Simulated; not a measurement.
# Y: the equilibrium cell

Aim: relax this structure of elemental Y; it need not be the element's stable one.

Program: an electronic-structure code. Level of theory: DFT PBE+D3(BJ), scalar-relativistic, plane waves, PAW. These are calculated values, not measurements.

## Step 1: The structure to begin with

It takes space group P6_3/mmc (No. 194, hexagonal). Conventional cell: a = 3.643 Å, b = 3.643 Å, c = 5.879 Å, α = 90.00°, β = 90.00°, γ = 120.00°. Around Y (site symmetry -6m2) lie 12 Y at 3.61 to 3.64 Å.

As a file:

```
CELL_PARAMETERS angstrom
3.64257 0.00000 0.00000
-1.82128 3.15456 0.00000
0.00000 0.00000 5.87916
ATOMIC_POSITIONS crystal
Y 0.33333 0.66667 0.25000
Y 0.66667 0.33333 0.75000
```

The structure comes from the Materials Project (structure only).

(A quick probe on a coarse mesh, which set the mesh and smearing, is not shown.)

## Step 3: Full relaxation

input.yaml

```yaml
crystal:
  lattice:
    - [3.6425693921, 0.0, 0.0]
    - [-1.821284696, 3.1545576286, 0.0]
    - [0.0, 0.0, 5.87915835]
  atoms:
    - { symbol: "Y", position: [0.33333333, 0.66666667, 0.25], spin: 0.16 }
    - { symbol: "Y", position: [0.66666667, 0.33333333, 0.75], spin: 0.16 }
basis:
  ecutwfc: 420
kpoints:
  mp_grid: { grid: [15, 15, 8] }
hamiltonian:
  xc: pbe
  dispersion: d3bj
scf:
  occupations: { method: gaussian, width: 0.1 }
output:
  forces: true
  stress: true
  eigenvalues: true
  populations: true
magnetization:
  spin_polarized: true
relax:
  adjacent_minimum: "off"
  f_tol: 0.005
  max_steps: 80
  cell: { stress_tol: 0.05 }
```

What does the calculation give? Wanted: relaxed cell; volume; energy, smearing taken to zero; gap on the mesh; remaining pressure.

As calculated:

```
                      quantity                                                                       value
                  relaxed cell  a = 3.605 Å, b = 3.605 Å, c = 5.595 Å, α = 90.00°, β = 90.00°, γ = 120.00°
          space group (0.01 Å)                                                          P6_3/mmc (No. 194)
                        volume                                                               31.49 Å³/atom
energy, smearing taken to zero                                                          -3849.0113 eV/atom
               gap on the mesh                                                                none (metal)
            remaining pressure                                                                    0.00 GPa
```

In words: Relaxation lowered the volume by 6.8 %. The shape changed too: the edges of the input's cell moved by -1.0, -1.0, -4.8 %. A measured lattice constant a of Y is 3.65 Å (a printed reference work, data compilation); the calculated 3.605 Å misses it by -1.2 %. A measured lattice constant c of Y is 5.73 Å (a printed reference work, data compilation); the calculated 5.595 Å misses it by -2.4 %. That is the cell relaxed with PBE+D3(BJ), without thermal expansion or zero-point motion. It is a metal on this mesh.

**Sources of the measured values.**

The stable form of yttrium under ordinary conditions is the hcp α phase. Its hexagonal cell is given in a reference work as a = 3.65 Å and c = 5.73 Å [3]. A measurement on yttrium foil by EXAFS at the Y K-edge gives a first-shell Y–Y distance of 3.61 ± 0.01 Å, fitted as one shell of 12 neighbours [7]. In the hcp cell these are six neighbours at the distance a and six slightly closer ones, so the fitted distance is an average over the two sets and agrees with the cell.

The energy needed to separate the crystal into atoms comes from reference works. One gives 100.49 kcal/mol at 0 K and 100.7 kcal/mol at 298.15 K [2]; the difference of about 0.2 kcal/mol reflects the larger heat content of the gas. The formation enthalpy of the atomic gas is also given as 421.3 kJ/mol [1], which matches the room-temperature value. Cohesive energies are listed as 4.37 eV/atom at 0 K, relative to neutral ground-state atoms [5], and as 100.8 kcal/mol [6]; these are the same value in different units. A static calculation leaves out the zero-point motion of the crystal, and its cohesive energy should therefore be compared with the 0 K value raised by roughly 0.02 eV/atom.

The standard entropy at 298 K is 44.4 J/(mol K) [4]. The transition from the α phase to the bcc β phase, which takes place on heating shortly below the melting point, has a compiled enthalpy of 4.99 kJ/mol [4], also given as 5.0 kJ/mol [11].

The compiled densities are 4.47 g/cm³ [10], 4.457 g/cm³ [8] and 4.478 g/cm³ [9]. The first is the usual value and agrees with the cell above; the other two are slightly off, one low and one high.

Sources

[1] a printed reference work, on standard thermodynamic data of minerals and elements
[2] a printed reference work, on thermochemical properties of yttrium and zinc compounds
[3] a printed reference work, on periodic table of element crystal structure data
[4] a printed reference work, on thermodynamic properties of rare-earth metals
[5] a printed reference work, on covalent crystals and cohesive energies of elements
[6] a printed reference work, on crystal bonding, cohesive energies and elasticity of elements
[7] "Local Environment of Sc and Y Dopant Ions in Aluminum Nitride Thin Films" (2024, doi:10.1021/acsaelm.3c01390)
[8] a printed reference work, on nodularising agents and rare earths for cast iron
[9] a printed reference work, on physical and magnetic constants of rare-earth metals
[10] a printed reference work, on physical constants of elements and simple compounds
[11] a printed reference work, on enthalpies of polymorphic transitions in elements and compounds

From a printed reference work, data compilation, for a bulk crystal of Y: lattice constant a 3.65 Å; lattice constant c 5.73 Å.

Wall-clock times with 2 atoms in the input: PBE+D3(BJ) single point, 2.5 s; PBE+D3(BJ) cell relaxation, 42 s. They ran on 2 threads (processor not recorded). Each time covers all that its run computed. The program was a development build.
